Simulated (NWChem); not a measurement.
# triplet LiH at 4 levels

Wanted: a comparison of 4 runs (UHF/STO-3G, UHF/3-21G, UB3LYP/6-31G*) of triplet LiH. 

The results are computed with NWChem 7.3.0.

44 further runs of the same task are left out: 44 set aside as unsound or not needed.

**Experimental background.**

Lithium hydride, LiH, free molecule: measured properties

For the X ¹Σ⁺ ground state, reference works give an equilibrium bond length of 1.596 Å [7], with 1.59535 Å [9] and 1.60 Å [10] as further compiled values. The harmonic wavenumber ω_e is 1405.6 cm⁻¹ [7] or 1405.7 cm⁻¹ [6], and the rotational constant B_e is 7.514 cm⁻¹ [7]. Taken with the bond length, this B_e fits ⁷LiH. A rotational constant given simply as B, 7.51 cm⁻¹ [8], matches B_e and not the slightly smaller constant of the vibrational ground level.

The compiled dipole moments are 5.884 D [11], 5.88 D [10] and −5.882 D [12]. The last follows a convention in which a positive sign would put the negative charge on lithium [12], so its minus sign means Li⁺H⁻.

Three lines of the A ¹Σ⁺ – X ¹Σ⁺ system of ⁷LiH were measured by laser-induced fluorescence in a cold supersonic beam, with lithium supplied by laser ablation [5]. From v″ = 0 to v′ = 3, R(0) lies at 805798.1 GHz and R(1) at 805702.4 GHz; from v″ = 1 to v′ = 6, R(0) lies at 797837.6 GHz [5]. The wavemeter's absolute accuracy was ±0.6 GHz, and the frequencies agree with earlier tabulated ones or, for untabulated lines, with values from Dunham coefficients [5]. Each is a transition between single rovibrational levels, to be compared with a calculated level difference and not with a vertical excitation energy.

The compiled energy for dissociation into gaseous atoms is 56 kcal/mol at 0 K [3], and the bond enthalpy at 298 K is 56.91 ± 0.01 kcal/mol [1]. The zero-point energy, about 2 kcal/mol, has to be added to the 0 K value before it is compared with a calculated well depth. The standard enthalpy of formation of the gas is 139.2 kJ/mol [15], which is consistent with the 298 K bond enthalpy.

The compiled electron affinity is 0.342 ± 0.012 eV [4]. Two further compiled values belong to the deuterated molecule, LiD: a first ionization energy of 7.7 ± 0.1 eV [13], and a quadrupole coupling eqQ at the deuteron of 0.033 ± 0.001 MHz, from molecular beam resonance [14]. The isotope shift of the ionization energy is well below the quoted uncertainty.

One compiled dissociation energy, 2.43 eV, is labelled as a room-temperature value [2]. The label is doubtful, since the figure matches the 0 K energy and falls below the 298 K enthalpy.

Sources

[1] a printed reference work, on ionic radii and diatomic bond strengths tables
[2] a printed reference work, on covalent bonding in s-state diatomic molecules
[3] a printed reference work, on heats of formation and dissociation energies
[4] a printed reference work, on electron affinities of molecules and radicals
[5] "A supersonic beam of cold lithium hydride molecules" (2006, arXiv:physics/0612163)
[6] a printed reference work, on ab initio calculations of small molecule properties
[7] a printed reference work, on spectroscopic constants of diatomic molecules
[8] a printed reference work, on rotational energy levels and spectroscopy of linear molecules
[9] a printed reference work, on spectroscopic constants of diatomic molecules
[10] a printed reference work, on bond lengths and dipole moments of small molecules
[11] a printed reference work, on electric dipole moments of small molecules
[12] a printed reference work, on semiempirical orbital calculations compared with observed diatomic molecules
[13] a printed reference work, on gas-phase ionization energies and ion formation enthalpies
[14] a printed reference work, on hyperfine interactions from molecular beam resonance spectroscopy
[15] a printed reference work, on thermodynamic formation data for lead, lithium, magnesium compounds

This is context; the session makes no direct comparison.

### 1 The molecule

The species is LiH (2 atoms), meant as a triplet with charge 0. SMILES of the parent species: `[LiH]`. The bond length is the one measured for the parent species. That shape belongs to the parent species and isn't relaxed for this state.

Bond lengths: Li1–H2 1.596 Å.

### 2 A single-point energy at UHF/STO-3G (run 1)

Input file hli.nw:

```
start hli
memory total 2200 mb

geometry noautosym nocenter noautoz
  Li       0.000000       0.000000       0.000000
  H        0.000000       0.000000       1.595700
end

basis spherical bse
  * library STO-3G
end

scf
  nopen 2
  uhf
  thresh 1e-08
  maxiter 80
  print low
end

task scf energy
```

Launch:

```sh
$ nwchem hli.nw > hli.out
```

The program printed:

```text
[...]
  functions       =     6
[...]
  wavefunction    = UHF
[...]
         Total SCF energy =     -7.766186856856
      One electron energy =    -12.073103857271
      Two electron energy =      3.312035915626
 Nuclear repulsion energy =      0.994881084790
                       Sz =      1.0000
                 Sz(Sz+1) =      2.0000
                      S^2 =      2.0000
[...]
```

It took 0.62 s on 1 thread of Intel Xeon Platinum 8488C (Sapphire Rapids), shared host; peak memory 0.097 GiB.

### 3 A single-point energy at UHF/3-21G (run 2)

Input file run.py:

```python
from ase import Atoms
from ase.calculators.nwchem import NWChem

system = Atoms('LiH', positions=[
    [0.000000, 0.000000, 0.000000],
    [0.000000, 0.000000, 1.595700],
])

calc = NWChem(
    label='work',
    theory='scf',
    memory='2200 mb',
    basis='3-21G',
    basispar='spherical bse',
    scf={'nopen': '2', 'uhf': None, 'thresh': '1e-08', 'maxiter': '80'},
    task='energy',
)
system.calc = calc

e = system.get_potential_energy()
print(f"E = {e:.6f} eV")
```

Launch:

```sh
$ export ASE_NWCHEM_COMMAND="nwchem PREFIX.nwi > PREFIX.nwo"
$ python run.py
```

The program printed:

```text
E = -213.479148 eV
```

The calculator wrote work.nwi:

```
title "work"

permanent_dir work

scratch_dir work

start work

geometry units angstrom nocenter noautosym noautoz
  Li 0.0000000000000000e+00 0.0000000000000000e+00 0.0000000000000000e+00
  H  0.0000000000000000e+00 0.0000000000000000e+00 1.5956999999999999e+00
end

memory 2200 mb

basis spherical bse noprint
   * library 3-21G
end

scf
  nopen 2
  uhf
  thresh 1e-08
  maxiter 80
end

task scf energy
```

work.nwo:

```text
Northwest Computational Chemistry Package (NWChem) 7.3.0
             --------------------------------------------------------

           Job information
           ---------------

    nwchem branch   = 7.3.0
    use scalapack   = T
    input           = work.nwi
    prefix          = work.
    data base       = work/work.db
    status          = startup
    nproc           =        1

           Memory information
           ------------------

[... 5 lines left out ...]
    hardfail = no
[... 92 lines left out ...]
 1-e energy   =     -12.074700
[... 9 lines left out ...]
 Convergence threshold     :          1.000E-08
[... 15 lines left out ...]
      One electron energy =    -11.941536487029
[... 9 lines left out ...]
          Final alpha eigenvalues
[... 103 lines left out ...]
                     UHF Final Beta Molecular Orbital Analysis
[... 116 lines left out ...]
       Multipole analysis of the density wrt the origin
       ------------------------------------------------

     L   x y z        total         alpha         beta         nuclear
     -   - - -        -----         -----         ----         -------
     0   0 0 0     -0.000000     -3.000000     -1.000000      4.000000

     1   1 0 0      0.000000      0.000000      0.000000      0.000000
[... 8 lines of this table left out ...]
     2   0 0 2     -8.535915    -17.478676     -0.150092      9.092853

 Task  times  cpu:        0.1s     wall:        0.1s
 Total times  cpu:        0.1s     wall:        0.1s
```

It took 1.2 s on 1 thread of Intel Xeon Platinum 8488C (Sapphire Rapids), shared host; peak memory 0.097 GiB.

Run 3 isn't shown in full; the table further down has it.

### 4 A single-point energy at UB3LYP/6-31G(d) (Cartesian functions) (run 4)

Input file hli.xyz:

```xyz
2
HLi energy
Li     0.000000     0.000000     0.000000
H      0.000000     0.000000     1.595700
```

Input file hli.nw:

```
start hli
title "HLi energy"
memory stack 880 mb heap 220 mb global 1100 mb
charge 0

geometry units angstroms noautosym nocenter noautoz
 load hli.xyz
end

basis
 * library 6-31G*
end

dft
 xc b3lyp
 mult 3
 grid xfine
 convergence energy 1e-08
 iterations 100
 mulliken
 print medium
end

task dft
```

Launch:

```sh
$ nwchem hli.nw > hli.out
```

The program printed:

```text
[...]
          Wavefunction type:  spin polarized.
          No. of atoms     :     2
          No. of electrons :     4
[...]
          Charge           :     0
          Spin multiplicity:     3
[...]
          AO basis - number of functions:    17
[...]
              XC Information
              --------------
                         B3LYP Method XC Potential
                     Hartree-Fock (Exact) Exchange  0.200
                        Slater Exchange Functional  0.800 local
                    Becke 1988 Exchange Functional  0.720 non-local
              Lee-Yang-Parr Correlation Functional  0.810
                  VWN I RPA Correlation Functional  0.190 local
[...]
 d= 0,ls=0.0,diis     1     -7.9404295948 -8.94D+00  4.14D-02  2.41D-02     0.2
[...]
 d= 0,ls=0.0,diis     6     -7.9587331869 -4.04D-10  1.17D-06  2.75D-12     1.0
[...]
         Total DFT energy =       -7.958733186869
      One electron energy =      -12.013122226696
           Coulomb energy =        5.237446872510
    Exchange-Corr. energy =       -2.177938917472
 Nuclear repulsion energy =        0.994881084790
[...]
      Total Density - Mulliken Population Analysis
     ---------------------------------------------
    Atom       Charge   Shell Charges
 -----------   ------   -------------------------------------------------------
    1 Li   3     3.16   2.00  0.29  0.21  0.57  0.02  0.07
    2 H    1     0.84   0.41  0.43
[...]
      <S2> =      2.0000 (Exact =     2.0000)
[...]
```

Run time: 1.6 s. Hardware: 1 thread of Intel Xeon Platinum 8488C (Sapphire Rapids), shared host; peak memory 0.11 GiB.

### 5 Overview of the runs

| run | level | iteration cap | module | energy (Eh) | ⟨S²⟩ | wall time |
| --- | --- | --- | --- | --- | --- | --- |
| 1 | UHF/STO-3G | 80 | scf | -7.766187 | 2.000 | 0.62 s |
| 2 | UHF/3-21G | 80 | scf | -7.845214 | 2.000 | 1.2 s |
| 3 | UB3LYP/6-31G* (spherical functions) | 100 | dft | -7.958603 | 2.000 | 1.6 s |
| 4 | UB3LYP/6-31G* (Cartesian functions) | 100 | dft | -7.958733 | 2.000 | 1.6 s |

### 6 Outcome

| quantity | value |
| --- | --- |
| run 4: total energy | -7.95873 Eh |
| run 4: dipole moment | 4.10 D |
| run 4: HOMO energy (highest over α and β) | -2.92 eV |
| run 4: ⟨S²⟩ | 2.000 |

Over runs 2, 3, 4 the dipole moment (its size) runs from 4.10 D (UB3LYP/6-31G*) to 4.63 D (UHF/3-21G). The two ends differ in method and basis. In run 1 the basis is minimal, so the values are rough. All runs together took 5.1 s, the longest 1.6 s.
